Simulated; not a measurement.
# InP (F-43m): zero-pressure volume and bulk modulus with BLYP + D3(BJ)

Aim: take the cell of InP (F-43m) to zero pressure with BLYP + D3(BJ), then fit an equation of state.

The COD entry's cell or inner coordinates are ideal or old and differ from later refinements, so a difference from it is no clean test against experiment.

Computed with an electronic-structure code (DFT BLYP + D3(BJ), scalar-relativistic, plane waves, PAW, unless a step's input says otherwise).

### Step 1. Starting point

The structure is cubic, space group F-43m (No. 216). The conventional cell has a = 5.861 Å, b = 5.861 Å, c = 5.861 Å, α = 90.00°, β = 90.00°, γ = 90.00°. In (site symmetry -43m) has 4 P at 2.54 Å in its first shell of neighbours. P (site symmetry -43m) has 4 In at 2.54 Å in its first shell of neighbours.

Coordinates:

```cif
data_structure
_symmetry_space_group_name_H-M 'F-43m'
_symmetry_Int_Tables_number 216
_cell_length_a 5.8610
_cell_length_b 5.8610
_cell_length_c 5.8610
_cell_angle_alpha 90.000
_cell_angle_beta 90.000
_cell_angle_gamma 90.000
_cell_volume 201.33
loop_
_atom_site_label
_atom_site_type_symbol
_atom_site_symmetry_multiplicity
_atom_site_Wyckoff_symbol
_atom_site_fract_x
_atom_site_fract_y
_atom_site_fract_z
_atom_site_occupancy
In1 In 4 a 0.00000 0.00000 0.00000 1
P1 P 4 c 0.25000 0.25000 0.25000 1
```

At PBE, an earlier run found 3.34 GPa for this cell of 25.167 Å³/atom (8×8×8 mesh), mesh gap 0.72 eV. The cell is compressed at this level.

### Step 2. At the given cell

File input.yaml:

```yaml
crystal:
  lattice:
    - [0.0, 2.9305005221, 2.9305005221]
    - [2.9305005221, 0.0, 2.9305005221]
    - [2.9305005221, 2.9305005221, 0.0]
  atoms:
    - { symbol: In, position: [0.0, 0.0, 0.0] }
    - { symbol: P, position: [0.75, 0.75, 0.75] }
basis:
  ecutwfc: 420
  ecutrho_ratio: 4
kpoints:
  mp_grid: { grid: [8, 8, 8] }
hamiltonian:
  xc: blyp
  dispersion: d3bj
scf:
  occupations: { method: gaussian, width: 0.05 }
output:
  forces: true
  stress: true
  eigenvalues: true
```

On the command line:

```
dft run input.yaml --threads 4 --pin off --max-ram 8192MiB --backend cpu --events-out ev --progress --plain --runs-dir out
```

Further steps of the session: A step to a new volume; A step to a new volume; Volume × 0.98 of the new zero; Volume × 1.02 of the new zero; Volume × 0.96 of the new zero; Volume × 1.04 of the new zero.

Q: Predict the outcome of this session. Wanted: V0; B0; gap on the mesh; dispersion energy.

The runs gave:

```
         quantity           value
               V0  25.781 Å³/atom
               B0          62 GPa
  gap on the mesh         0.46 eV
dispersion energy   -696 meV/atom
      time in all           5.7 s
```

BLYP + D3(BJ) puts the minimum at 25.78 Å³/atom, +2.4 % from the cell given, which stood at 3.3 GPa under PBE, with a bulk modulus of 62 GPa. A measured lattice constant a of InP is 5.86875 Å (291.15 K; a printed reference work, data compilation); the calculated 5.908 Å misses it by +0.7 %. The calculation is for 0 K without zero-point motion. A measured bulk modulus of InP is 71 GPa (a printed reference work, data compilation); the calculated 62 GPa misses it by -12.8 %. The PAW datasets were made for PBE.

Spin-orbit coupling is left out, though the cell holds In; it can move the gap.

**Sources of the measured values.**

A printed reference work, data compilation reports, for a bulk crystal of InP: lattice constant a 5.86875 Å at 291.15 K; bulk modulus 71 GPa.

Timing: 8 of the runs behind this (inputs of 2 atoms) took 0.73 to 0.84 s of wall time each (median 0.8 s), on 4 threads of Arm Neoverse V1. Of these: PBE single point, 0.73 s. The hosts were shared, so the times are rough. The program was a development build.
